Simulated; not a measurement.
# TiRe and its elements: formation energy from the elements, by script

Is TiRe stable against its elements? Aim: a formation energy from the elements, for TiRe and its elements, run from a script.

All numbers are computed with the Python package of the program. Level of theory: DFT r2SCAN, plane waves, PAW.

**What was measured.**

“Impact of oxygen ordering on titanium lattice parameters”, 2024, arxiv:2402.07147 reports, for a bulk crystal of Ti at 298 K: lattice constant a 2.9536 ± 0.0001 Å; lattice constant c 4.685 ± 0.0001 Å.

From “Structural evolution of Re (0001) thin films grown on Nb (110) surfaces by molecular beam epitaxy”, 2010, arxiv:1008.4577, for a bulk crystal of Re at 300 K: lattice constant a 2.761 Å.

From a printed reference work, textbook, for a bulk crystal of Re: lattice constant c 4.46 Å.

The results are compared with them further down.

## Step 1: The structure

TiRe Pm-3m: The structure is cubic, space group Pm-3m (No. 221). The conventional cell has a = 3.118 Å, b = 3.118 Å, c = 3.118 Å, α = 90.00°, β = 90.00°, γ = 90.00°. Ti (site symmetry m-3m) has 8 Re at 2.70 Å as nearest neighbours. Re (site symmetry m-3m) is surrounded by 8 Ti at 2.70 Å.

Ti P6_3/mmc: The structure is hexagonal, space group P6_3/mmc (No. 194). The conventional cell has a = 2.950 Å, b = 2.950 Å, c = 4.680 Å, α = 90.00°, β = 90.00°, γ = 120.00°. Around Ti (site symmetry -6m2) lie 12 Ti at 2.89 to 2.95 Å.

Re P6_3/mmc: The structure is hexagonal, space group P6_3/mmc (No. 194). The conventional cell has a = 2.761 Å, b = 2.761 Å, c = 4.458 Å, α = 90.00°, β = 90.00°, γ = 120.00°. Re (site symmetry -6m2) has 12 Re at 2.74 to 2.76 Å as nearest neighbours.

No structure file is read: the coordinates are typed or built in the script.

## Step 2: The script

formation_tire.py reads:

```python
# -*- coding: utf-8 -*-
from collections import Counter

import dft as az
from ase import Atoms
import numpy as np
from tabulate import tabulate

SCF_TOL = 1e-07
CUTOFF_EV = 620
K_SPACING = 0.27
FILLING = "cold"
WIDTH_EV = 0.05


def ground_state(name, crystal):
    calc = (
        crystal.calculation()
        .functional(az.Functional.R2SCAN)
        .scf(tolerance=SCF_TOL)
        .basis(CUTOFF_EV)
        .kpoints(spacing=K_SPACING)
        .occupations(FILLING, width=WIDTH_EV)
        .stress()
    )
    calc = calc.relax(force_tolerance=0.02, cell=True)
    return calc.run(threads=1, pin="off")


def counts(outcome):
    return Counter(site.symbol for site in outcome.lattice.sites)

def formation_energy(outcome, mu):
    n = counts(outcome)
    return (outcome.report["energy_sigma0_ev"] - sum(k * mu[element] for element, k in n.items())) / sum(n.values())


def volume_per_atom(outcome):
    return abs(np.linalg.det(outcome.lattice.cell_ang)) / len(outcome.lattice.sites)

phases = {}
atoms = Atoms(
    ["Ti", "Re"],
    scaled_positions=[
        (0.5, 0.5, 0.5),
        (0.0, 0.0, 0.0),
    ],
    cell=[
        (3.118, 0.0, 0.0),
        (0.0, 3.118, 0.0),
        (0.0, 0.0, 3.118),
    ],
    pbc=True,
)
tire = az.Crystal.from_ase(atoms)
phases["TiRe"] = tire
ti = (
    az.Lattice.from_parameters(2.95, 2.95, 4.68, alpha=90.0, beta=90.0, gamma=120.0)
    .atom("Ti", (1 / 3, 2 / 3, 0.25))
    .atom("Ti", (2 / 3, 1 / 3, 0.75))
)
phases["Ti"] = ti
re = (
    az.Lattice.from_parameters(2.7608, 2.7608, 4.4582, alpha=90.0, beta=90.0, gamma=120.0)
    .atom("Re", (1 / 3, 2 / 3, 0.25))
    .atom("Re", (2 / 3, 1 / 3, 0.75))
)
phases["Re"] = re

done = {name: ground_state(name, crystal) for name, crystal in phases.items()}

references = {"Ti": "Ti", "Re": "Re"}
mu = {element: done[name].report["energy_sigma0_ev"] / len(done[name].lattice.sites) for element, name in references.items()}

target = done["TiRe"]
heat = formation_energy(target, mu)
rows = [(name, len(o.lattice.sites), volume_per_atom(o), formation_energy(o, mu)) for name, o in done.items()]
print(tabulate(rows, headers=["phase", "atoms", "V (A^3/atom)", "E_form (eV/atom)"], floatfmt=".4f", tablefmt="rst"))
```

## Step 3: Launch

Run with:

```sh
> python formation_tire.py
```

Log:

```text
DeckWarning: relax.cell: scf.convergence.dr2_threshold = 1e-7 eV (the SCF's general default) is looser than the 2e-10 eV advised for a relaxation that steers and ends on the stress (1e-10 eV for each atom of the cell: 2). What an SCF threshold leaves in a stress goes as its square root, and in the free energy as the threshold itself, and one threshold admits the most on a small cell: of the [...]
=======  =======  ==============  ==================
phase      atoms    V (A^3/atom)    E_form (eV/atom)
=======  =======  ==============  ==================
TiRe           2         14.9702             -0.4312
Ti             2         17.2820              0.0000
Re             2         14.6851              0.0000
=======  =======  ==============  ==================
```

(Warnings from the package without file and line, shortened.)

Run time: 51 s. Hardware: 1 thread of Arm Neoverse V1, shared host; peak memory 0.55 GiB.

Lines on the test bed's own set-up are left out of the output.

A comment line of the script is reworded here; the code is as run.

## Step 4: What each run gave

One row for each of the 3 runs:

```tsv
run	system	space group at the end	energy (eV/atom)	from the elements (meV/atom)	final volume (Å³/atom)	SCF cycles in all	CPU time (s)
1	TiRe (2 atoms)	Pm-3m	-6693.0219	-431.2	14.97	29	18
2	Ti (2 atoms)	P6_3/mmc	-2504.3715	0.0	17.28	23	17
3	Re (2 atoms)	P6_3/mmc	-10880.8100	0.0	14.69	16	15
```

Energies are extrapolated to zero smearing width, as in the script. Totals carry meaning only in balanced differences at one level of theory.

## Step 5: How the relaxation of run 2 went

Relaxation path:

```
step  energy from step 1 (eV/cell)  largest force component (eV/Å)  pressure (GPa)  volume (Å³)
   1                        0.0000                          0.0000           -2.36        35.27
   2                        0.0038                          0.0000            3.47        33.62
   3                       -0.0061                          0.0000           -0.07        34.59
   4                       -0.0061                          0.0000            0.00        34.56
   5                       -0.0059                          0.0000            0.00        34.56
```

Step 1 is the start. Step 5 repeats the geometry before it on a plane-wave basis chosen anew for that cell, so its energy need not be comparable with the rows above. Step 2 was tried and not accepted.

|  | before | after | change |
| --- | --- | --- | --- |
| a (Å) | 2.950 | 2.937 | -0.4 % |
| b (Å) | 2.950 | 2.937 | -0.4 % |
| c (Å) | 4.680 | 4.627 | -1.1 % |
| volume (Å³/atom) | 17.64 | 17.28 | -2.0 % |
| shortest distance (Å) | 2.894 | 2.868 | -0.9 % |
| space group (0.01 Å) | P6_3/mmc | P6_3/mmc | same |

Forces and stress were held to the start's 24 operations: a distortion of lower symmetry was not tested.

## Step 6: How the relaxation of run 3 went

Relaxation path:

```csv
step,energy from step 1 (eV/cell),largest force component (eV/Å),pressure (GPa),volume (Å³)
1,0.0000,0.0000,-0.77,29.43
2,0.0008,0.0000,2.02,29.22
3,-0.0002,0.0000,0.00,29.37
4,-0.0002,0.0000,0.00,29.37
```

Step 1 is the start. Step 4 repeats the geometry before it on a plane-wave basis chosen anew for that cell, so its energy need not be comparable with the rows above. Step 2 was tried and not accepted.

|  | before | after | change |
| --- | --- | --- | --- |
| a (Å) | 2.761 | 2.760 | 0.0 % |
| b (Å) | 2.761 | 2.760 | 0.0 % |
| c (Å) | 4.458 | 4.454 | -0.1 % |
| volume (Å³/atom) | 14.71 | 14.69 | -0.2 % |
| shortest distance (Å) | 2.740 | 2.738 | -0.1 % |
| space group (0.01 Å) | P6_3/mmc | P6_3/mmc | same |

The run keeps the 24 symmetry operations of the start, so it could not have lowered the symmetry.

## Step 7: Results

| quantity | value |
| --- | --- |
| runs compared | 3 |
| energy of TiRe (run 1) from the elements | -431 meV/atom |

In words: TiRe lies 431 meV/atom below its elements, which says nothing yet of competing compounds. Measured lattice constant a of Ti: 2.9536 Å (298 K; “Impact of oxygen ordering on titanium lattice parameters”, 2024, arxiv:2402.07147). This calculation gives 2.937 Å (-0.6 %). 4 values of this kind are on record (2.9536 to 2.9646 Å); this one was drawn at random, colder ones first, those with a stated uncertainty first. A measured lattice constant c of Ti is 4.685 Å (298 K; “Impact of oxygen ordering on titanium lattice parameters”, 2024, arxiv:2402.07147); the calculated 4.627 Å misses it by -1.2 %. 4 values of this kind are on record (4.685 to 4.7036 Å); this one was drawn at random, colder ones first, those with a stated uncertainty first. That is the cell relaxed with r2SCAN, without thermal expansion or zero-point motion. In run 2, the volume shrank by 2.0 % over 2 moves, and the space group stayed P6_3/mmc. Measured lattice constant a of Re: 2.761 Å (300 K; quoted in “Structural evolution of Re (0001) thin films grown on Nb (110) surfaces by molecular beam epitaxy”, 2010, arxiv:1008.4577). This calculation gives 2.760 Å (-0.1 %). A measured lattice constant c of Re is 4.46 Å (a printed reference work, textbook); the calculated 4.454 Å misses it by -0.1 %. In run 3, over 1 move the cell shrank by 0.2 % in volume, and the space group stayed P6_3/mmc. Spin is left out of this run. For the metals among these cells the mesh is coarse, so their volumes and pressures are rough. Spin-orbit coupling, which matters for elements this heavy, is left out. The compound is the structure given, not necessarily its lowest; energies are at zero temperature, with no correction for gases. A semilocal functional's error on such energies is often 0.05 to 0.1 eV an atom, and 0.1 to 0.3 eV against gases such as O2 or F2.
